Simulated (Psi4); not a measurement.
# UM06-L/cc-pVDZ (sweep point 5) run of HO2 (hydroperoxy)

What is the vertical ionisation energy of HO2 (hydroperoxy) at UM06-L/cc-pVDZ (sweep point 5)? 

The results are computed with Psi4 1.11.

4 further runs of the same task are left out: 4 set aside as unsound or not needed.

**Experimental background.**

Laser magnetic resonance on the gaseous radical gives the rotational constants. An early determination, taken from a reference work, has A = 20.358 ± 0.003 cm⁻¹, B = 1.1179 ± 0.0008 cm⁻¹ and C = 1.0567 ± 0.0005 cm⁻¹ [3].

Matrix-isolation spectroscopy gives the vibrational fundamentals. A reference work lists the O–H stretch at 3414 cm⁻¹, the bend at 1389 cm⁻¹ and the O–O stretch at 1101 cm⁻¹ [8]. Infrared spectra of carbon-doped solid argon at 10 K, irradiated with vacuum-ultraviolet light, show a band at 1388.5 cm⁻¹ that is assigned to HOO and labelled ν₁ [7]. Its position is that of the bend, usually numbered ν₂. The O–H stretch needs the most care in a comparison: a harmonic calculation on the free molecule should lie higher by roughly 250 cm⁻¹, mostly through anharmonicity, with a matrix shift of some 20 cm⁻¹ included.

Electron spectroscopy of the gas gives a vertical ionisation energy of 11.5 eV for the outermost valence shell [1]. Another reference work gives a first ionisation energy of 11.35 ± 0.01 eV [2]. The lower figure is what would be expected of an adiabatic threshold, so the two need not conflict.

Thermochemical compilations give the enthalpy of formation of the gas from the elements. One evaluation has 15.2 kJ/mol at 0 K and 12.3 kJ/mol at 298 K [4]. An older 298 K value of 13.8 ± 3.3 kJ/mol [6] agrees with the latter within its uncertainty, whereas another old value, 22.2 ± 8 kJ/mol [5], is too high. Zero-point motion raises the 0 K enthalpy by roughly 15 kJ/mol over a purely electronic reaction energy, because the radical holds more zero-point energy than the H₂ and O₂ from which it is formed.

Sources

[1] a printed reference work, on molecular photoionization in astrophysics and aeronomy
[2] a printed reference work, on ionisation energies of gas-phase atoms and small molecules
[3] a printed reference work, on laser magnetic resonance spectra of gaseous free radicals
[4] a printed reference work, on gas-phase enthalpies of formation of atmospheric species
[5] a printed reference work, on heats of formation of free radicals
[6] a printed reference work, on standard thermodynamic properties of minerals and gases
[7] "Laboratory experiments on the low temperature formation of carbonaceous grains in the ISM" (2017, arXiv:1710.08445)
[8] a printed reference work, on vibrational frequencies of small inorganic molecules

This is context; the session makes no direct comparison.

**1. The structure to begin with**

HO2: 3 atoms, total charge 0, spin state doublet. SMILES: `[O]O`. The coordinates come from a GFN2-xTB relaxation.

Bond lengths: O1–O2 1.302 Å, O2–H3 0.983 Å. Angles: O1–O2–H3 108.4°.

**2. The energy at UM06-L/cc-pVDZ (sweep point 5)**

Contents of input.dat:

```
memory 1600 MB

molecule {
  0 2
  O     -0.69250904     1.79053440    -0.17795551
  O     -0.45317522    -0.65490349    -0.31832437
  H      1.14568426    -1.13563091     0.49627987
  units au
  symmetry c1
}

set reference uks
set puream true
set scf_type pk
set dft_radial_points 75
set dft_spherical_points 302
set maxiter 150

energy_value, wavefunction = energy("m06-l/cc-pVDZ", return_wfn=True)
print_variables()
```

On the command line:

```bash
$ psi4 -i input.dat -o output.dat -n 1
```

output.dat:

```text
[...]
  Running in c1 symmetry.
[...]
  Nuclear repulsion =   32.582963938288088
[...]
  Multiplicity = 2
[...]
  Nalpha       = 9
  Nbeta        = 8
[...]
    Number of basis functions: 33
[...]
   @UKS iter   1:  -150.85318382714047   -3.09130e-01   1.00657e-02 DIIS/ADIIS
[...]
   @UKS iter   9:  -150.89901054812293   -2.58481e-09   4.62985e-07 DIIS
[...]
   @S^2 Observed:                7.529613152E-01
[...]
    Orbital Energies [Eh]
    ---------------------
    Alpha Occupied:
       1A    -19.095721     2A    -19.046504     3A     -1.179781
       4A     -0.839113     5A     -0.526996     6A     -0.448479
       7A     -0.439165     8A     -0.244208     9A     -0.243136
    Alpha Virtual:
      10A      0.025194    11A      0.108887    12A      0.511887
      13A      0.814776    14A      0.827607    15A      0.887543
      16A      0.906825    17A      0.933700    18A      0.995277
      19A      1.264424    20A      1.268682    21A      1.430647
      22A      1.733644    23A      2.012360    24A      2.125776
      25A      2.360872    26A      2.509717    27A      2.525964
[...]
  @UKS Final Energy:  -150.89901054812293
   => Energetics <=
    Nuclear Repulsion Energy =             32.5829639382880885
    One-Electron Energy =                -272.0052324694952404
    Two-Electron Energy =                 105.9778863262018263
    DFT Exchange-Correlation Energy =     -17.4546283431176192
    Empirical Dispersion Energy =           0.0000000000000000
    VV10 Nonlocal Energy =                  0.0000000000000000
    Total Energy =                       -150.8990105481229307
[...]
 Multipole Moments:
 ------------------------------------------------------------------------------------
     Multipole            Electronic (a.u.)      Nuclear  (a.u.)        Total (a.u.)
 ------------------------------------------------------------------------------------
 L = 1.  Multiply by 2.5417464519 to convert [e a0] to [Debye]
 Dipole X            :         -0.1957830            0.8968994            0.7011164
 Dipole Y            :          0.2735426           -0.8228382           -0.5492956
 Dipole Z            :          0.0000000           -0.0000000            0.0000000
 Magnitude           :                                                    0.8906682
[...]
```

Wall time 2.8 s (1 thread of Intel Xeon 6975P-C (Granite Rapids), shared host); peak memory 0.38 GiB.

**3. The singlet cation, same level**

Contents of ho2.inp:

```
memory 1600 MB

molecule molecule1 {
  1 1
  O     -0.69250904     1.79053440    -0.17795551
  O     -0.45317522    -0.65490349    -0.31832437
  H      1.14568426    -1.13563091     0.49627987
  units au
  symmetry c1
}

set globals {
  basis cc-pVDZ
  reference rks
  puream true
  scf_type pk
  dft_radial_points 75
  dft_spherical_points 302
}

result = energy("m06-l")
```

On the command line:

```bash
$ psi4 -i ho2.inp -o ho2.out -n 1
```

ho2.out:

```text
[...]
  Running in c1 symmetry.
[...]
  Nuclear repulsion =   32.582963938288088
[...]
  Multiplicity = 1
[...]
  Nalpha       = 8
  Nbeta        = 8
[...]
    Number of basis functions: 33
[...]
   @RKS iter   1:  -150.44277193699503    1.01282e-01   5.59302e-03 DIIS/ADIIS
[...]
   @RKS iter   8:  -150.45463494830486   -8.49013e-10   2.57730e-07 DIIS
[...]
    Orbital Energies [Eh]
    ---------------------
    Doubly Occupied:
       1A    -19.579407     2A    -19.555830     3A     -1.618206
       4A     -1.253789     5A     -0.946184     6A     -0.860253
       7A     -0.853728     8A     -0.661788
[...]
  @RKS Final Energy:  -150.45463494830486
   => Energetics <=
    Nuclear Repulsion Energy =             32.5829639382880885
    One-Electron Energy =                -264.4237249535594287
    Two-Electron Energy =                  98.3308273643740591
    DFT Exchange-Correlation Energy =     -16.9447012974075939
    Empirical Dispersion Energy =           0.0000000000000000
    VV10 Nonlocal Energy =                  0.0000000000000000
    Total Energy =                       -150.4546349483048573
[...]
 Multipole Moments:
 ------------------------------------------------------------------------------------
     Multipole            Electronic (a.u.)      Nuclear  (a.u.)        Total (a.u.)
 ------------------------------------------------------------------------------------
 L = 1.  Multiply by 2.5417464519 to convert [e a0] to [Debye]
 Dipole X            :         -0.0416059            0.8968994            0.8552935
 Dipole Y            :          0.2457444           -0.8228382           -0.5770938
 Dipole Z            :          0.0000000           -0.0000000            0.0000000
 Magnitude           :                                                    1.0317772
[...]
```

Run time: 2.2 s. Hardware: 1 thread of Intel Xeon 6975P-C (Granite Rapids), shared host; peak memory 0.38 GiB.

**4. What came out**

At UM06-L/cc-pVDZ (sweep point 5):

| quantity | value |
| --- | --- |
| doublet HO2: total energy | -150.89901 Eh |
| doublet HO2: dipole moment | 2.26 D |
| doublet HO2: HOMO energy (highest over α and β) | -5.88 eV |
| doublet HO2: LUMO energy (lowest over α and β) | -3.85 eV |
| doublet HO2: ⟨S²⟩ | 0.753 |
| singlet cation: total energy | -150.45463 Eh |
| singlet cation: HOMO energy | -18.01 eV |
| singlet cation: LUMO energy | -17.37 eV |
| singlet cation: HOMO–LUMO gap | 0.64 eV |
| vertical ionisation energy (to the singlet cation) | 12.092 eV |

Removing an electron at fixed nuclei costs 12.09 eV (279 kcal/mol). Only the singlet of the ionised species was computed; a triplet could lie lower.
